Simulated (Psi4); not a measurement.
# UMP2/cc-pVTZ (density fitting, density fitting for correlation, sweep point 6) run of NO2 (nitrogen dioxide)

What is the vertical ionisation energy of NO2 (nitrogen dioxide) at UMP2/cc-pVTZ (density fitting, density fitting for correlation, sweep point 6)? 

Program for the calculation: Psi4 1.11.

4 further runs of the same task are left out: 4 set aside as unsound or not needed.

**What is known from experiment.**

Nitrogen dioxide is a bent molecule. In the gas phase, a compiled structure gives an N–O bond length of 1.188 ± 0.005 Å and an O–N–O angle of 134.10 ± 0.25° [4].

Its compiled enthalpy of formation from the elements, for the ideal gas at 0 K, is 8.59 ± 0.2 kcal/mol [1]. At 298 K, reference works give 34.23 ± 0.5 kJ/mol [2] and 7.93 kcal/mol [3]. The second of these is about 33 kJ/mol, so the two differ by roughly 1 kJ/mol, more than the uncertainty attached to the first. The molar heat capacity of the gas at constant volume is listed as 6.9 cal/(mol K) at room temperature [8].

The first adiabatic ionisation energy is 9.586 ± 0.002 eV [6] and the electron affinity 2.273 eV [7], both compiled values. The gas-phase proton affinity is tabulated as 591.0 kJ/mol [5]. For the oxygen 1s level, a compilation of gas-phase photoelectron data gives a binding energy of 541.3 eV [11].

The permanent electric dipole moment is listed as 0.316 × 10⁻¹⁸ esu cm, and the mean polarisability volume as 30.2 × 10⁻²⁵ cm³ [9].

In the near infrared, the ν₁+3ν₃ combination band of the main isotopologue, ¹⁶O¹⁴N¹⁶O, is centred at 5984.7 cm⁻¹, a value quoted from earlier work [10]. The same band of ¹⁸O¹⁴N¹⁸O was first observed at 5854 cm⁻¹, with a Fourier-transform spectrometer coupled to an optical cavity that lengthens the absorption path [10]. That measurement was made at room temperature on a gas mixture at a total pressure of 8.2 mbar, prepared by oxygen exchange between NO₂ and H₂¹⁸O [10]. Replacing both oxygen atoms thus lowers the band centre by about 131 cm⁻¹. Because of anharmonicity, both centres lie below the corresponding sums of harmonic wavenumbers.

Sources

[1] a printed reference work, on enthalpies of formation of small gas molecules
[2] a printed reference work, on thermodynamic properties of minerals and nitrogen compounds
[3] a printed reference work, on thermochemical properties of nickel, niobium and nitrogen compounds
[4] a printed reference work, on bond lengths and angles of inorganic molecules
[5] a printed reference work, on gas-phase proton affinities and ionisation energies
[6] a printed reference work, on ionisation energies of gas-phase atoms and small molecules
[7] a printed reference work, on electron affinities and ionization of atoms and molecules
[8] a printed reference work, on kinetic theory and specific heats of gases
[9] a printed reference work, on physical properties of adsorbate gases and vapors
[10] "Experimental observation of the ν1+3ν3 combination bands of 16O14N18O and 18O14N18O in the near infrared spectral region" (2024, doi:10.1016/j.heliyon.2024.e24853)
[11] a printed reference work, on core-level binding energies from photoelectron spectroscopy

The runs below aren't set against these values.

### 1 The system as given

NO2 has 3 atoms, charge 0, and is taken as a doublet. SMILES: `[O]N=O`. The shape is that of a GFN2-xTB optimisation.

Bond lengths: O1–N2 1.181 Å, N2–O3 1.181 Å. Angles: O1–N2–O3 137.9°.

### 2 The energy at UMP2/cc-pVTZ (density fitting, density fitting for correlation, sweep point 6)

no2.in

```
memory 1600 mb

molecule m {
  0 2
  O      0.38113886    -2.06433682    -0.00918407
  N     -0.46842531    -0.01585480    -0.25739960
  O      0.08726755     2.08019162     0.26658366
  units bohr
  symmetry c1
}

set basis cc-pVTZ
set reference uhf
set puream true
set scf_type df
set num_frozen_docc 3
set d_convergence 1e-08
set e_convergence 1e-08
set maxiter 150

energy_value, wavefunction = energy('mp2', return_wfn=True)
```

Run with:

```console
$ psi4 -n 1 no2.in no2.out
```

no2.out, cut to the lines that bear on the results:

```text
[...]
  Running in c1 symmetry.
[...]
  Nuclear repulsion =   65.567001279351032
[...]
  Multiplicity = 2
[...]
  Nalpha       = 12
  Nbeta        = 11
[...]
    Number of basis functions: 90
[...]
   @DF-UHF iter   1:  -204.01289991252301   -4.55087e-01   5.79881e-03 DIIS/ADIIS
[...]
   @DF-UHF iter  21:  -204.11275789987187   -1.51488e-11   9.09943e-09 DIIS
[...]
   @S^2 Observed:                7.683544701E-01
[...]
    Orbital Energies [Eh]
    ---------------------
    Alpha Occupied:
       1A    -20.683977     2A    -20.683842     3A    -15.874311
       4A     -1.687087     5A     -1.510014     6A     -0.965527
       7A     -0.841124     8A     -0.806558     9A     -0.771945
      10A     -0.600243    11A     -0.529746    12A     -0.488112
    Alpha Virtual:
      13A      0.087601    14A      0.368721    15A      0.432850
      16A      0.543032    17A      0.565935    18A      0.588147
      19A      0.672637    20A      0.727663    21A      0.777010
      22A      0.803283    23A      0.828200    24A      0.848225
      25A      0.854426    26A      1.112905    27A      1.113169
[...]
  @DF-UHF Final Energy:  -204.11275789987187
   => Energetics <=
    Nuclear Repulsion Energy =             65.5670012793510324
    One-Electron Energy =                -409.4704147702635737
    Two-Electron Energy =                 139.7906555910406894
    Total Energy =                       -204.1127578998718661
  UHF NO Occupations:
  HONO-2 :   10  A 1.9970607
  HONO-1 :   11  A 1.9950426
[...]
 Multipole Moments:
 ------------------------------------------------------------------------------------
     Multipole            Electronic (a.u.)      Nuclear  (a.u.)        Total (a.u.)
 ------------------------------------------------------------------------------------
 L = 1.  Multiply by 2.5417464519 to convert [e a0] to [Debye]
 Dipole X            :         -0.2445927            0.0020984           -0.2424944
 Dipole Y            :         -0.0064376            0.0000625           -0.0063751
 Dipole Z            :          0.0000000           -0.0000000            0.0000000
 Magnitude           :                                                    0.2425781
[...]
```

Wall time 2.2 s (1 thread of Intel Xeon 6975P-C (Granite Rapids), shared host); peak memory 0.21 GiB.

### 3 The singlet cation, same level

no2.in

```
memory 1600 MB

molecule system {
  1 1
  O      0.38113886    -2.06433682    -0.00918407
  N     -0.46842531    -0.01585480    -0.25739960
  O      0.08726755     2.08019162     0.26658366
  units au
  symmetry c1
}

set globals {
  reference       rhf
  puream          true
  scf_type        df
  num_frozen_docc 3
  d_convergence   1e-08
  e_convergence   1e-08
}

energy('mp2/cc-pVTZ')
```

Run with:

```console
$ psi4 -i no2.in -o no2.out -n 1
```

no2.out, cut to the lines that bear on the results:

```text
[...]
  Running in c1 symmetry.
[...]
  Nuclear repulsion =   65.567001279351032
[...]
  Multiplicity = 1
[...]
  Nalpha       = 11
  Nbeta        = 11
[...]
    Number of basis functions: 90
[...]
   @DF-RHF iter   1:  -203.46851195343680    8.93006e-02   7.85236e-03 ADIIS/DIIS
[...]
   @DF-RHF iter  16:  -203.67794390657153   -9.63496e-12   3.38341e-09 DIIS
[...]
    Orbital Energies [Eh]
    ---------------------
    Doubly Occupied:
       1A    -21.112672     2A    -21.112506     3A    -16.312526
       4A     -2.058688     5A     -1.883589     6A     -1.281782
       7A     -1.153363     8A     -1.150879     9A     -1.147685
      10A     -0.906910    11A     -0.892347
[...]
  @DF-RHF Final Energy:  -203.67794390657153
   => Energetics <=
    Nuclear Repulsion Energy =             65.5670012793510324
    One-Electron Energy =                -400.4639963265208848
    Two-Electron Energy =                 131.2190511405983386
    Total Energy =                       -203.6779439065715280
[...]
 Multipole Moments:
 ------------------------------------------------------------------------------------
     Multipole            Electronic (a.u.)      Nuclear  (a.u.)        Total (a.u.)
 ------------------------------------------------------------------------------------
 L = 1.  Multiply by 2.5417464519 to convert [e a0] to [Debye]
 Dipole X            :         -0.3055408            0.0020984           -0.3034424
 Dipole Y            :         -0.0084749            0.0000625           -0.0084124
 Dipole Z            :          0.0000000           -0.0000000            0.0000000
 Magnitude           :                                                    0.3035590
[...]
```

It took 1.9 s on 1 thread of Intel Xeon 6975P-C (Granite Rapids), shared host; peak memory 0.22 GiB.

### 4 Results

At UMP2/cc-pVTZ (density fitting, density fitting for correlation, sweep point 6), 3 core orbitals frozen:

| quantity | value |
| --- | --- |
| doublet NO2: total energy | -204.77752 Eh |
| doublet NO2: HOMO energy (Hartree–Fock orbitals) (highest over α and β) | -13.28 eV |
| doublet NO2: LUMO energy (Hartree–Fock orbitals) (lowest over α and β) | 1.54 eV |
| doublet NO2: correlation energy (3 core orbitals frozen) | -664.8 mEh |
| doublet NO2: ⟨S²⟩ of the reference determinant | 0.768 |
| singlet cation: total energy | -204.40785 Eh |
| singlet cation: HOMO energy (Hartree–Fock orbitals) | -24.28 eV |
| singlet cation: LUMO energy (Hartree–Fock orbitals) | -10.36 eV |
| singlet cation: HOMO–LUMO gap (Hartree–Fock orbitals) | 13.92 eV |
| singlet cation: correlation energy (3 core orbitals frozen) | -729.9 mEh |
| vertical ionisation energy (to the singlet cation) | 10.059 eV |

What this shows: The vertical ionisation energy comes to 10.06 eV (232 kcal/mol). Only the singlet of the ionised species was computed; a triplet could lie lower.
